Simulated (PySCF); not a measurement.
# HNO2 (nitrous acid): levels of theory compared

Wanted: a comparison of 6 runs (PBE/STO-6G, SVWN5/STO-6G, r2SCAN/STO-6G, UMP2/STO-6G, CCSDT/STO-6G, CCSDTQ/STO-6G) of HNO2 (nitrous acid). Input form: a Python script.

The results are computed with PySCF 2.14.0.

3 further runs of the same task are left out: 1 that didn't finish, 2 set aside as unsound or not needed.

**What is known from experiment.**

Nitrous acid has planar trans and cis conformers, which need separate calculations. For the ideal gas at 0 K, a reference work gives formation enthalpies from the elements of $-17.37 \pm 0.32$ kcal/mol (trans) and $-16.85 \pm 0.32$ kcal/mol (cis) [1]. Another compilation gives $-78.66$ and $-76.57$ kJ/mol, respectively, for the gas [2]; these fit room temperature rather than 0 K, since the thermal shift makes the formation enthalpy more negative by roughly 6 kJ/mol. Both place trans lower, by $0.52$ kcal/mol [1] and $2.09$ kJ/mol [2]. Zero-point energy makes the 0 K formation enthalpies less negative than static reaction energies, by roughly 5 kcal/mol. The total dipole moment of the gas-phase cis conformer is compiled as $1.423$ D [4].

Infrared spectra were taken at 11 K in solid argon, on material sublimed from electron-irradiated ice and redeposited with the argon; both conformers were identified by comparison with literature band positions [3]. The trans lines include the O–H stretch at $3568.4$ cm$^{-1}$, the N=O stretch at $1688.1$ cm$^{-1}$ and, as the lower member of a close pair, the N–O–H bend at $1263.8$ cm$^{-1}$ [3]. For cis, the N=O stretch lies at $1632.8$ cm$^{-1}$ and the N–O stretch at $850.2$ cm$^{-1}$ [3]. These are anharmonic fundamentals of a molecule held in a matrix. A harmonic calculation should place the O–H stretch higher, by roughly 200 cm$^{-1}$, mostly through anharmonicity, with a smaller contribution from the lowering of this mode by argon.

Sources

[1] a printed reference work, on enthalpies of formation of small gas molecules
[2] a printed reference work, on thermochemical data and chemical exergy of inorganic compounds
[3] "VIZSLA -- Versatile Ice Zigzag Sublimation Setup for Laboratory Astrochemistry" (2021, arXiv:2107.00445)
[4] a printed reference work, on electric dipole moments of small molecules

This is context; the session makes no direct comparison.

### 1 Starting point

HNO2 has 4 atoms, charge 0, and is taken as a singlet. SMILES: `O=NO`. The N2–O3 distance was set to 2.089 Å, away from the relaxed value. At this shape a bond of the SMILES string is far longer than usual.

Bond lengths: O1–N2 1.181 Å, O3–H4 0.968 Å. A long bond or contact: N2–O3 2.089 Å.

### 2 The energy at PBE/STO-6G (run 1)

Input file run.py:

```python
from pyscf import gto, dft

molecule = gto.M(
    atom='''
O      1.441804    -0.695325     3.623744
N      1.242646    -1.559137     1.575225
O     -0.675142     0.785956    -0.954992
H     -0.730814    -0.094826    -2.557234
''',
    unit='bohr',
    verbose=3,
    max_memory=1860,
    basis='sto-6g',
)

calc0 = dft.RKS(molecule, xc='pbe')
calc0.conv_tol = 1e-10
calc0.grids.level = 5
calc0.kernel()
if not calc0.converged:
    calc0 = calc0.newton().run(calc0.mo_coeff, calc0.mo_occ)

e_tot = calc0.e_tot
print(f'total energy: {e_tot:.8f} hartree')
```

The run is started by

```console
$ OMP_NUM_THREADS=1 python run.py
```

Log:

```text
converged SCF energy = -204.600875917397
total energy: -204.60087592 hartree
```

Run time: 5.4 s. Hardware: 1 thread of Arm Neoverse V1, shared host; peak memory 0.18 GiB.

### 3 A single-point energy at SVWN5/STO-6G (run 2)

Input file calc.py:

```python
from pyscf import gto, dft

molecule = gto.M(
    atom='''
O      1.441804    -0.695325     3.623744
N      1.242646    -1.559137     1.575225
O     -0.675142     0.785956    -0.954992
H     -0.730814    -0.094826    -2.557234
''',
    max_memory=1860,
    spin=0,
    basis='sto-6g',
    charge=0,
    verbose=3,
    unit='bohr',
)

myscf = dft.RKS(molecule)
myscf.xc = 'svwn'
myscf.conv_tol = 1e-10
myscf.grids.level = 5
myscf.kernel()
if not myscf.converged:
    myscf = myscf.newton().run(myscf.mo_coeff, myscf.mo_occ)

e_tot = myscf.e_tot
print('Final energy', e_tot)
```

The run is started by

```console
$ OMP_NUM_THREADS=1 python calc.py
```

Log:

```text
SCF not converged.
SCF energy = -203.246653896508
converged SCF energy = -203.246653898515
Final energy -203.246653898515
```

Wall time 5.1 s (1 thread of Arm Neoverse V1, shared host); peak memory 0.15 GiB.

Runs 3 to 4 aren't shown in full; the table further down has their settings and results.

### 4 The energy at CCSDT/STO-6G (run 5)

Input file input.py:

```python
from pyscf import gto, cc

system = gto.M(
    atom=[
    ('O', (0.762970, -0.367950, 1.917603)),
    ('N', (0.657580, -0.825060, 0.833573)),
    ('O', (-0.357270, 0.415910, -0.505360)),
    ('H', (-0.386730, -0.050180, -1.353230)),
],
    spin=0,
    basis='sto-6g',
    max_memory=1860,
    verbose=3,
)

mf = system.RHF()
mf.conv_tol = 1e-10
mf.kernel()
if not mf.converged:
    mf = mf.newton().run(mf.mo_coeff, mf.mo_occ)

mycc = cc.CCSDT(mf, frozen=3)
mycc.kernel()
etot = mycc.e_tot
print('Final energy', etot)
```

The run is started by

```console
$ OMP_NUM_THREADS=1 python input.py
```

Log:

```text
converged SCF energy = -203.703933768107
_make_eris_incore_RCCSDT

WARN: A large `blksize` is being used, which may cause large memory consumption
      for storing contraction intermediates. If memory is sufficient, consider using
      `pyscf.cc.rccsdt_highm.RCCSDT` instead.

RCCSDT converged
E(RCCSDT) = -204.0180930215797   E_corr = -0.3141592534725273
E_corr(same-spin) = -0.0327882106514185
E_corr(oppo-spin) = -0.281371042821109
Final energy -204.01809302157972
```

It took 2.4 s on 1 thread of Arm Neoverse V1, shared host; peak memory 0.12 GiB.

### 5 The energy at CCSDTQ/STO-6G (run 6)

Input file run.py:

```python
from pyscf import gto, cc

mol = gto.M(
    atom='O 0.762970 -0.367950 1.917603; N 0.657580 -0.825060 0.833573; O -0.357270 0.415910 -0.505360; H -0.386730 -0.050180 -1.353230',
    basis='sto-6g',
    max_memory=1860,
    verbose=3,
)

mf = mol.RHF()
mf.conv_tol = 1e-10
mf.kernel()
if not mf.converged:
    mf = mf.newton().run(mf.mo_coeff, mf.mo_occ)

mycc = cc.CCSDTQ(mf, frozen=3)
mycc.kernel()
etot = mycc.e_tot
print(f'total energy: {etot:.8f} hartree')
```

The run is started by

```console
$ OMP_NUM_THREADS=1 python run.py
```

Log:

```text
converged SCF energy = -203.703933768107
_make_eris_incore_RCCSDTQ
RCCSDTQ converged
E(RCCSDTQ) = -204.0208170345847   E_corr = -0.3168832664775274
E_corr(same-spin) = -0.0348577502972729
E_corr(oppo-spin) = -0.282025516180254
total energy: -204.02081703 hartree
```

Run time: 48 s. Hardware: 1 thread of Arm Neoverse V1, shared host; peak memory 0.14 GiB.

### 6 The series

```
run          level  integration grid  frozen core orbitals  energy (Eh)  dipole moment (D) of the reference  HOMO energy (eV)  LUMO energy (eV)  wall time
  1     PBE/STO-6G                 5                     –  -204.600876                                0.75             -2.32             -1.36      5.4 s
  2   SVWN5/STO-6G                 5                     –  -203.246654                                0.78             -2.28             -1.32      5.1 s
  3  r2SCAN/STO-6G                 5                     –  -204.733959                                0.87             -2.64             -1.60        6 s
  4    UMP2/STO-6G                 –                     3  -203.958401                                1.06             -8.95              6.33      1.2 s
  5   CCSDT/STO-6G                 –                     3  -204.018093                                1.09             -6.61              4.02      2.4 s
  6  CCSDTQ/STO-6G                 –                     3  -204.020817                                1.09             -6.61              4.02       48 s
```

### 7 What came out

```
                                          quantity          value
                               run 6: total energy  -204.02082 Eh
       run 6: dipole moment (Hartree–Fock density)         1.09 D
        run 6: HOMO energy (Hartree–Fock orbitals)       -6.61 eV
        run 6: LUMO energy (Hartree–Fock orbitals)        4.02 eV
      run 6: HOMO–LUMO gap (Hartree–Fock orbitals)       10.64 eV
run 6: correlation energy (3 core orbitals frozen)     -316.9 mEh
                              run 6: T1 diagnostic          0.042
```

**Reading.** Over runs 1, 2, 3 the dipole moment (its size) runs from 0.75 D (PBE/STO-6G) to 0.87 D (r2SCAN/STO-6G). Over runs 1, 2, 3 the HOMO–LUMO gap runs from 0.96 eV (PBE/STO-6G) to 1.05 eV (r2SCAN/STO-6G). Totals of different functionals can't be ranked against each other. In runs 1, 2, 3, 4, 5, 6 the basis is minimal, so the values are rough. Spin contamination of the reference: run 4 ⟨S²⟩ = 1.12. Where it is this large, the reference is a mixture of spin states, and values that rest on it are in doubt. All runs together took 68 s, the longest 48 s.
